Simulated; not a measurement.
# Chlorine (Cl2): one species, many methods

How much do the methods differ for chlorine (Cl2)? The plan is to run it at one geometry with functionals of several rungs and with coupled cluster, and see how far each lands from CCSD(T) at the basis-set limit for the atomisation energy.

Program: an electronic-structure code, Gaussian basis. Level of theory: functionals in def2-TZVPP, the program's frozen cores in correlated methods. These are calculated values, not measurements.

Levels to be run: LDA (SPW92), PBE-D4, revPBE-D4, BLYP-D4, r2SCAN-D4, B97M-V, PBE0-D4, B3LYP-D4, r2SCANh-D4, r2SCAN0-D4, HSE06-D4, BHLYP-D4, CAM-B3LYP-D4, LC-ωPBE, ωB97X-V, ωB97M-V, B2PLYP, PBE-QIDH; CCSD(T)/def2-SVP; CCSD(T)/def2-TZVPP; CCSD(T)/def2-QZVPP; extrapolation to the limit; RPA on PBE.

### Step 1. The relaxed structure

An earlier PBE0-D4 in a triple-zeta def2 set relaxation fixed the geometry.

SMILES `ClCl`, 2 atoms, charge 0, spin multiplicity 1.

Atoms are counted from 1 here; the program's logs count them from 0.

Bond lengths: Cl1–Cl2 1.982 Å.

### Step 2. LDA

This LDA is Slater exchange with PW92 correlation.

Input file in.yaml:

```yaml
crystal:
  periodic: [false, false, false]
  atoms:
    - {symbol: Cl, position_ang: [0.845691, -0.281595, 0.433600]}
    - {symbol: Cl, position_ang: [-0.845691, 0.281595, -0.433600]}
basis:
  gaussian: {orbitals: def2-TZVPP}
hamiltonian: {xc: lda}
output: {orbitals: {seedname: orbitals}}
```

Launch:

```sh
$ dft run in.yaml --threads 2 --pin off --events-out ev --progress --plain --max-ram 32768MiB --backend cpu
```

The runs that follow: PBE-D4 (GGA); revPBE-D4 (GGA); BLYP-D4 (GGA); r2SCAN-D4 (meta-GGA); B97M-V (meta-GGA); B3LYP-D4 (hybrid); r2SCANh-D4 (hybrid); r2SCAN0-D4 (hybrid); HSE06-D4 (hybrid); BHLYP-D4 (hybrid); CAM-B3LYP-D4 (range-separated); LC-ωPBE (range-separated); ωB97X-V (range-separated); ωB97M-V (range-separated); B2PLYP (double hybrid); PBE-QIDH (double hybrid); CCSD(T) in def2-SVP; CCSD(T) in def2-TZVPP; CCSD(T) in def2-QZVPP; RPA on PBE orbitals.

**Question.** What will the summary of the whole plan be? Wanted: atomisation energy, CCSD(T)/CBS; farthest beyond LDA; mean size of error, GGA; mean size of error, meta-GGA; mean size of error, hybrid; mean size of error, range-separated; mean size of error, double hybrid; gap, smallest and largest; T1 diagnostic.

The runs gave:

| quantity | value |
| --- | --- |
| atomisation energy, CCSD(T)/CBS | 247.6 kJ/mol |
| functionals within 1.2 kJ/mol (0.5 %) | BLYP-D4, r2SCAN-D4 |
| farthest beyond LDA | BHLYP-D4 (-44.8 kJ/mol) |
| mean size of error, GGA | 13.9 kJ/mol |
| mean size of error, meta-GGA | 2.6 kJ/mol |
| mean size of error, hybrid | 15.3 kJ/mol |
| mean size of error, range-separated | 11.6 kJ/mol |
| mean size of error, double hybrid | 14.8 kJ/mol |
| gap, smallest and largest | 3.03 eV (LDA (SPW92)), 10.99 eV (LC-ωPBE) |
| T1 diagnostic | 0.0083 |
| triples share of the correlation energy | 4.1 % |

What this shows: The LDA atomisation energy is off by 99.8 kJ/mol (40 %): it overbinds. PBE-D4 is off by +28.9 kJ/mol. Double hybrids carry the basis error of their MP2 part in triple zeta, and no dispersion term here, so their miss is partly the set-up's. By mean error the best rung here is meta-GGA (2.6 kJ/mol) and the worst beyond LDA is hybrid (15.3 kJ/mol). The mean of the hybrids holds BHLYP, with half exact exchange. RPA and LDA stand outside this count. Misses under about 1.2 kJ/mol are within the doubt on the reference itself, which lacks core-valence correlation, relativity and higher excitations. Hartree-Fock recovers 31 % of the binding; the rest is correlation. CCSD(T) in def2-SVP is off by -74.4 kJ/mol, which most functionals beat. The gap grows from 3.0 to 11.0 eV across the functionals, mostly with the share of exact exchange. Against the measured enthalpy of formation, CCSD(T)/CBS is off by -4.8 kJ/mol and PBE-D4 by -33.7 kJ/mol. Left out at every level are anharmonicity, which would lower the calculated values a little, and the spin-orbit lowering of the Cl atoms, which would raise them by several kJ/mol an atom or more for Cl, Br and I; core-valence correlation, missing in the reference, would lower it.

**Sources of the measured values.**

Molecular chlorine, $\mathrm{Cl_2}$: measured properties

Chlorine is a diatomic gas under ordinary conditions. The values below are compiled ones from reference works and describe the gaseous molecule.

Spectroscopy gives an equilibrium bond length of $0.1989\ \mathrm{nm}$ [7]. Another compilation has $1.99\ \text{Å}$ [2], and an old value from band spectra is $1.98\ \text{Å}$ [8]. The harmonic constant of the stretching vibration is listed as $559.7\ \mathrm{cm^{-1}}$ [2]. An older spectroscopic value of $564.9\ \mathrm{cm^{-1}}$ [7] is doubtful, since it lies above the usual harmonic constant of about $560\ \mathrm{cm^{-1}}$, and the observed fundamental is lower still.

The spectroscopic dissociation energy $D_0$ is $2.481\ \mathrm{eV}$ [7]. The bond dissociation energy at $298\ \mathrm{K}$, from thermochemical data, is $58.2\ \mathrm{kcal/mol}$ [5], or about $2.5\ \mathrm{eV}$; the same figure is also tabulated simply as the bond energy [6]. The value at $298\ \mathrm{K}$ is expected to exceed $D_0$ by about $0.04\ \mathrm{eV}$, because it includes the thermal enthalpy of the atoms and the molecule. A static calculation without spin-orbit coupling should give a well deeper than $D_0$ by roughly $0.1\ \mathrm{eV}$, about one third of it from zero-point energy and the rest from the spin-orbit lowering of the two free atoms.

The first ionization energy is given as $11.48 \pm 0.01\ \mathrm{eV}$ [1] and as $11.50\ \mathrm{eV}$ [2]. For the electron affinity there are two older values, $2.44\ \mathrm{eV}$ [13] and $2.5\ \mathrm{eV}$ [12]. Both are close to the accepted adiabatic affinity of about $2.4\ \mathrm{eV}$; the vertical affinity is much smaller, as the bond lengthens considerably in the anion.

The mean polarizability volume is $4.50\ \text{Å}^3$ from molar refraction [11]. Other compiled values are $4.6 \times 10^{-30}\ \mathrm{m^3}$ [10] and an older $46.1 \times 10^{-25}\ \mathrm{cm^3}$ [9], which agree with each other at about $4.6\ \text{Å}^3$.

The molar heat capacity of the gas at constant pressure is $34.13\ \mathrm{J\,K^{-1}\,mol^{-1}}$ at $288.15\ \mathrm{K}$ and $1\ \mathrm{atm}$ [4]. At constant volume it is $6.01\ \mathrm{cal\,K^{-1}\,mol^{-1}}$ at room temperature [3], slightly below the usual value of roughly $6.1$ in the same unit.

Sources

[1] a printed reference work, on ionization potentials of molecular species
[2] a printed reference work, on atomic polarizabilities and spectroscopic constants of diatomic molecules
[3] a printed reference work, on kinetic theory and specific heats of gases
[4] a printed reference work, on heat capacities of gases and energy equipartition
[5] a printed reference work, on bond dissociation energies of gaseous molecules
[6] a printed reference work, on lone pairs, electronegativity and diatomic bond energies
[7] a printed reference work, on molecular spectroscopy data for small molecules
[8] a printed reference work, on interatomic potentials and constants of diatomic molecules
[9] a printed reference work, on high-pressure gas chromatography with supercritical mobile phases
[10] a printed reference work, on induced dipole interactions and molecular polarizabilities
[11] a printed reference work, on dipole moments and polarizabilities of small molecules
[12] a printed reference work, on ionization and excitation processes in gas plasmas
[13] a printed reference work, on molecular dipole moments, polarizabilities and electron affinities

From Active Thermochemical Tables 1.112, for the gas of Cl2 at 298.15 K: enthalpy of formation 0 ± 0 kJ/mol.

Run times: 23 of the runs behind this (inputs of 2 atoms) took 0.46 to 5.5 s of wall time each (median 1.1 s), on 2 threads of AMD EPYC 7R13. For example: CCSD(T)/def2-SVP single point, 0.5 s; BLYP-D4/def2-TZVPP single point, 0.76 s; B3LYP-D4/def2-TZVPP single point, 1 s; B97M-V/def2-TZVPP single point, 1.2 s; wB97X-V/def2-TZVPP single point, 1.8 s; CCSD(T)/def2-QZVPP single point, 5.5 s. This isn't a like-for-like benchmark. The hosts were shared, so the times are rough. The program was a development build.
